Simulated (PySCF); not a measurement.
**CCSDT(Q)/STO-6G run of CH3F (fluoromethane)**

Aim: the energy change on altering one bond length of CH3F (fluoromethane) at CCSDT(Q)/STO-6G, from 2 runs. The job is set up through a Python script.

The results are computed with PySCF 2.14.0.

8 further runs of the same task are left out: 1 that didn't finish, 7 set aside as unsound or not needed.

**What is known from experiment.**

The species is fluoromethane, a symmetric top of C₃ᵥ symmetry, and most of the values are compiled ones from reference works. The compiled geometry has a C–F bond of 1.383 Å, a C–H bond of 1.100 Å and an H–C–H angle of 110.6° [6]; a rounded C–F length of 139 pm is also tabulated [10]. Hard X-ray diffraction on the fluid near and above its critical point gave a C–F distance of 1.416 ± 0.008 Å, independent of density [9]. This distance, called an equilibrium one in the source, comes from a Debye-equation fit with a separate displacement parameter [9]. It exceeds the compiled 1.383 Å by 0.033 Å, about four times its stated uncertainty, and is unusually long for this molecule, so it is a poor reference for the free-molecule geometry. The rotational constant B, perpendicular to the symmetry axis, is 25536.12 MHz [8]. An older microwave value of 0.851204 cm⁻¹ [7] is about 0.07% lower on conversion; the former is preferred because it matches the well-established ground-state constant.

The C–F stretch ν₃ of the isolated monomer lies at 1048.6 cm⁻¹ in the infrared [13]. An older compiled value puts the CH₃ deformation ν₂ at 1468 cm⁻¹ [14], but this figure is closer to the degenerate deformation ν₅, which lies slightly above ν₂, so the assignment is doubtful. The electric dipole moment is given as 6.19 × 10⁻³⁰ C m [1], 1.85 D [2] and 1.858 D [3], which agree to within 0.01 D. The mean static polarisability, from the dielectric constant, is 3.30 × 10⁻⁴⁰ C² m² J⁻¹ [1].

Photoelectron spectroscopy gives an adiabatic ionisation energy of 12.54 eV and a vertical one of 13.05 eV for the 2e orbital [4]; another compilation has 12.47 eV for the first ionisation energy [5]. The vertical value is the one to set beside a calculation at the fixed geometry of the neutral molecule. Core-level binding energies from X-ray photoelectron spectroscopy are 293.6 ± 0.2 eV for C 1s and 692.4 ± 0.2 eV for F 1s [11]. The proton affinity is 598.9 kJ/mol [12], and the C–F bond strength, for dissociation into CH₃ and F, is 460 kJ/mol [10]. Relative to a static calculation, anharmonicity lowers the C–F stretch by roughly 20–30 cm⁻¹, zero-point energy lowers the bond strength by roughly 25 kJ/mol, and the dielectric polarisability includes a positive vibrational part beyond the electronic one.

The compiled ¹H NMR shifts of the methyl protons are 4.26 ppm [18], 4.3 ppm [17] and 4.5 ppm [16], and the geminal ²J(H–H) coupling is −9.6 Hz [15]; these are suited only to coarse comparison.

Sources

[1] a printed reference work, on molecular polarisabilities and hyperpolarisabilities of small molecules
[2] a printed reference work, on gas-phase electric dipole moments of small molecules
[3] a printed reference work, on permittivity and dipole moments of gases
[4] a printed reference work, on ionization energies of small gas-phase molecules
[5] a printed reference work, on gas-phase proton affinities and ionisation energies
[6] a printed reference work, on calculated and experimental geometries of small molecules
[7] a printed reference work, on microwave rotational spectroscopy of symmetric top molecules
[8] a printed reference work, on rotational energy levels of symmetric rotor molecules
[9] "The structure of fluid trifluoromethane and methylfluoride" (2000, arXiv:cond-mat/0006157)
[10] a printed reference work, on naming, properties and preparation of alkyl halides
[11] a printed reference work, on core-level binding energies of small gas molecules
[12] a printed reference work, on gas-phase proton affinities of small molecules
[13] a printed reference work, on infrared predissociation spectroscopy of size-selected molecular clusters
[14] a printed reference work, on photoelectron spectra of fluoromethanes and halogenated ethane
[15] a printed reference work, on geminal proton coupling constants in NMR spectroscopy
[16] a printed reference work, on proton NMR chemical shifts of organic groups
[17] a printed reference work, on proton NMR shifts, units and azeotrope tables
[18] a printed reference work, on proton NMR chemical shifts and substituent effects

This is context; the session makes no direct comparison.

## (1) Starting point

CH3F has 5 atoms, charge 0, and is taken as a singlet. SMILES: `CF`. The shape is that of a PBE0-D4/def2-TZVP optimisation.

Bond lengths: C1–F2 1.376 Å, C1–H3 1.092 Å, C1–H4 1.092 Å, C1–H5 1.092 Å. Angles: F2–C1–H3 109.1°, F2–C1–H4 109.1°, F2–C1–H5 109.1°, H3–C1–H4 109.9°, H3–C1–H5 109.9°, H4–C1–H5 109.9°.

## (2) A single-point energy at CCSDT(Q)/STO-6G

File run.py:

```python
from pyscf import gto, cc

mol = gto.M(
    atom='''
C     -0.050700     0.032900     0.007800
F      1.094100    -0.710500    -0.168600
H     -0.918700    -0.626900    -0.058000
H     -0.104800     0.796000    -0.772000
H     -0.019800     0.508500     0.990700
''',
    verbose=4,
    basis='sto-6g',
    max_memory=1860,
)

mf = mol.RHF()
mf.conv_tol = 1e-10
mf.kernel()
if not mf.converged:
    mf = mf.newton().run(mf.mo_coeff, mf.mo_occ)

mycc = cc.CCSDT(mf, frozen=2)
mycc.kernel()
e_bracket, e_q = mycc.ccsdt_q()
etot = mycc.e_tot + e_q
print('Final energy', etot)
```

On the command line:

```sh
$ OMP_NUM_THREADS=1 python run.py
```

What it wrote:

```text
PySCF version 2.14.0

[INPUT] num. atoms = 5
[INPUT] num. electrons = 18
[INPUT] charge = 0
[INPUT] spin (= nelec alpha-beta = 2S) = 0
[INPUT] symmetry False subgroup None
[INPUT] Mole.unit = angstrom
[INPUT] Symbol           X                Y                Z      unit          X                Y                Z       unit  Magmom
[INPUT]  1 C     -0.050700000000   0.032900000000   0.007800000000 AA   -0.095809114515   0.062171989498   0.014739863772 Bohr   0.0
[INPUT]  2 F      1.094100000000  -0.710500000000  -0.168600000000 AA    2.067549352887  -1.342650411503  -0.318607824602 Bohr   0.0
[INPUT]  3 H     -0.918700000000  -0.626900000000  -0.058000000000 AA   -1.736091390638  -1.184669307490  -0.109604115225 Bohr   0.0
[INPUT]  4 H     -0.104800000000   0.796000000000  -0.772000000000 AA   -0.198043297854   1.504221995154  -1.458868568164 Bohr   0.0
[INPUT]  5 H     -0.019800000000   0.508500000000   0.990700000000 AA   -0.037416577266   0.960925734341   1.872151671607 Bohr   0.0

nuclear repulsion = 37.4512500732958
number of shells = 9
number of NR pGTOs = 78
number of NR cGTOs = 13
basis = sto-6g
ecp = {}

******** <class 'pyscf.scf.hf.RHF'> ********
method = RHF
initial guess = minao
damping factor = 0
level_shift factor = 0
DIIS = <class 'pyscf.scf.diis.CDIIS'>
diis_start_cycle = 1
diis_space = 8
diis_damp = 0
SCF conv_tol = 1e-10
SCF conv_tol_grad = None
SCF max_cycles = 50
direct_scf = True
direct_scf_tol = 1e-13
Set gradient conv threshold to 1e-05
Initial guess from minao.
init E= -138.429333444434
  HOMO = -0.379172252846004  LUMO = 0.365696681012903  gap/eV = 20.26892
cycle= 1 E= -138.410814715141  delta_E= 0.0185  |g|= 0.371  |ddm|= 2.33
  HOMO = -0.325249236477681  LUMO = 0.560144003013493  gap/eV = 24.09278
cycle= 2 E= -138.47009608892  delta_E= -0.0593  |g|= 0.0895  |ddm|= 0.626
  HOMO = -0.408642315203808  LUMO = 0.59232931469192  gap/eV = 27.23783
cycle= 3 E= -138.472832507765  delta_E= -0.00274  |g|= 0.0222  |ddm|= 0.121
  HOMO = -0.424068737043621  LUMO = 0.582809164274477  gap/eV = 27.39854
cycle= 4 E= -138.473133929154  delta_E= -0.000301  |g|= 0.00321  |ddm|= 0.0517
  HOMO = -0.423024206594024  LUMO = 0.584113540983848  gap/eV = 27.40561
cycle= 5 E= -138.473140062703  delta_E= -6.13e-06  |g|= 0.000341  |ddm|= 0.00834
  HOMO = -0.423210422332955  LUMO = 0.584104269874299  gap/eV = 27.41043
cycle= 6 E= -138.473140120314  delta_E= -5.76e-08  |g|= 1.61e-05  |ddm|= 0.000704
  HOMO = -0.423217162648192  LUMO = 0.584076569327624  gap/eV = 27.40986
cycle= 7 E= -138.473140120427  delta_E= -1.13e-10  |g|= 1.63e-06  |ddm|= 2.95e-05
  HOMO = -0.423217903384923  LUMO = 0.584078183976967  gap/eV = 27.40992
cycle= 8 E= -138.473140120428  delta_E= -1.11e-12  |g|= 7.83e-08  |ddm|= 2.78e-06
  HOMO = -0.423217804588892  LUMO = 0.5840779924446  gap/eV = 27.40991
Extra cycle  E= -138.473140120428  delta_E= 5.68e-14  |g|= 1.61e-08  |ddm|= 1.11e-07
converged SCF energy = -138.473140120428

******** <class 'pyscf.cc.rccsdt.RCCSDT'> ********
RCCSDT nocc = 7, nmo = 11
Allocating only the i<=j<=k part of the T3 amplitude in memory
frozen orbitals 2
max_cycle = 50
conv_tol = 1e-07
conv_tol_normt = 1e-06
diis with the T3 amplitude
diis_space = 6
diis_start_cycle = 0
diis_start_energy_diff = 1e+09
einsum_backend: numpy
_make_eris_incore_RCCSDT
blksize  7    blksize_oovv  4    blksize_oooo  4    blksize_vvvv  1

WARN: A large `blksize` is being used, which may cause large memory consumption
      for storing contraction intermediates. If memory is sufficient, consider using
      `pyscf.cc.rccsdt_highm.RCCSDT` instead.

Approximate memory usage estimate
    T3 memory                42.0 KB
    R3 memory                42.0 KB
    Symmetrized T3 memory    28.0 KB
    ERIs memory               114 KB
    T1-ERIs memory            114 KB
    Intermediates memory      114 KB
    Block workspace          88.0 KB
    T3 einsum buffer         88.0 KB
Total estimated memory        631 KB
Init t2, MP2 energy = -138.541646041433  E_corr(MP2) -0.068505921005
Init E_corr(RCCSDT) = -0.0685059210054981
cycle =  1  E_corr(RCCSDT) = -0.085185418569  dE = -1.667949756394e-02  norm(d tamps) = 4.89072766e-02
cycle =  2  E_corr(RCCSDT) = -0.091581738536  dE = -6.396319966151e-03  norm(d tamps) = 1.89395858e-02
cycle =  3  E_corr(RCCSDT) = -0.094612001392  dE = -3.030262856313e-03  norm(d tamps) = 7.94369192e-03
cycle =  4  E_corr(RCCSDT) = -0.095414125061  dE = -8.021236687991e-04  norm(d tamps) = 3.04070068e-03
cycle =  5  E_corr(RCCSDT) = -0.095443621291  dE = -2.949622983973e-05  norm(d tamps) = 6.04091186e-04
cycle =  6  E_corr(RCCSDT) = -0.095448171330  dE = -4.550039091417e-06  norm(d tamps) = 1.84252558e-04
cycle =  7  E_corr(RCCSDT) = -0.095449147145  dE = -9.758151780781e-07  norm(d tamps) = 3.91461901e-05
cycle =  8  E_corr(RCCSDT) = -0.095449171267  dE = -2.412235534932e-08  norm(d tamps) = 1.30337092e-05
cycle =  9  E_corr(RCCSDT) = -0.095449115421  dE =  5.584603962605e-08  norm(d tamps) = 5.07400896e-06
cycle = 10  E_corr(RCCSDT) = -0.095449229579  dE = -1.141577039565e-07  norm(d tamps) = 1.21032540e-06
cycle = 11  E_corr(RCCSDT) = -0.095449270913  dE = -4.133404465922e-08  norm(d tamps) = 4.55739228e-07
RCCSDT converged
E(RCCSDT) = -138.5685893913405   E_corr = -0.09544927091287408
E_corr(same-spin) = -0.00465603928260468
E_corr(oppo-spin) = -0.0907932316302694
_make_eris_incore_RCCSDT
[Q] correction =  9.493491492906e-06    (Q) correction = -3.290597664505e-05
Final energy -138.56862229731718
```

It took 1.6 s on 1 thread of Arm Neoverse V1, shared host; peak memory 0.12 GiB.

## (3) The distorted shape at the same level

File input.py:

```python
from pyscf import gto, scf, cc

molecule = gto.M(
    atom='''
C     -1.424493     0.925001     0.219485
F      1.094100    -0.710500    -0.168600
H     -2.292493     0.265201     0.153685
H     -1.478593     1.688101    -0.560315
H     -1.393593     1.400601     1.202385
''',
    verbose=3,
    charge=0,
    max_memory=1860,
    basis='sto-6g',
)

hf = scf.RHF(molecule)
hf.conv_tol = 1e-10
hf.kernel()
if not hf.converged:
    hf = hf.newton().run(hf.mo_coeff, hf.mo_occ)

mycc = cc.CCSDT(hf, frozen=2)
mycc.kernel()
e_bracket, e_q = mycc.ccsdt_q()
energy = mycc.e_tot + e_q
print('E(%s) = %.9f' % ('CCSDT(Q)', energy))
```

On the command line:

```sh
$ OMP_NUM_THREADS=1 python input.py
```

What it wrote:

```text
SCF not converged.
SCF energy = -138.016957276726
converged SCF energy = -138.017096341399
_make_eris_incore_RCCSDT

WARN: A large `blksize` is being used, which may cause large memory consumption
      for storing contraction intermediates. If memory is sufficient, consider using
      `pyscf.cc.rccsdt_highm.RCCSDT` instead.

RCCSDT converged
E(RCCSDT) = -138.4272363847702   E_corr = -0.4101400433714696
E_corr(same-spin) = 0.0040229646872215
E_corr(oppo-spin) = -0.414163008058691
_make_eris_incore_RCCSDT
E(CCSDT(Q)) = -138.425315724
```

It took 1.8 s on 1 thread of Arm Neoverse V1, shared host; peak memory 0.12 GiB.

## (4) Results

At CCSDT(Q)/STO-6G, 2 core orbitals frozen:

| quantity | value |
| --- | --- |
| first shape: total energy | -138.56862 Eh |
| first shape: dipole moment (Hartree–Fock density) | 1.23 D |
| first shape: HOMO energy (Hartree–Fock orbitals) | -11.52 eV |
| first shape: LUMO energy (Hartree–Fock orbitals) | 15.89 eV |
| first shape: HOMO–LUMO gap (Hartree–Fock orbitals) | 27.41 eV |
| first shape: correlation energy (2 core orbitals frozen) | -95.5 mEh |
| first shape: T1 diagnostic | 0.006 |
| distorted shape: total energy | -138.42532 Eh |
| distorted shape: dipole moment (Hartree–Fock density) | 2.50 D |
| distorted shape: HOMO energy (Hartree–Fock orbitals) | -4.33 eV |
| distorted shape: LUMO energy (Hartree–Fock orbitals) | 0.25 eV |
| distorted shape: HOMO–LUMO gap (Hartree–Fock orbitals) | 4.58 eV |
| distorted shape: correlation energy (2 core orbitals frozen) | -408.2 mEh |
| distorted shape: T1 diagnostic | 0.043 |
| energy change with the C1–F2 bond stretched from 1.376 to 3.028 Å | 3.900 eV |

What this shows: With the C1–F2 bond stretched from 1.376 to 3.028 Å the energy rises by 3.90 eV (90 kcal/mol). The first shape isn't relaxed at this level, so the change isn't measured from a minimum. The minimal basis adds a large error of its own. The T1 diagnostic (distorted shape) of 0.043 is above the customary mark for such species, so a single reference may not serve.
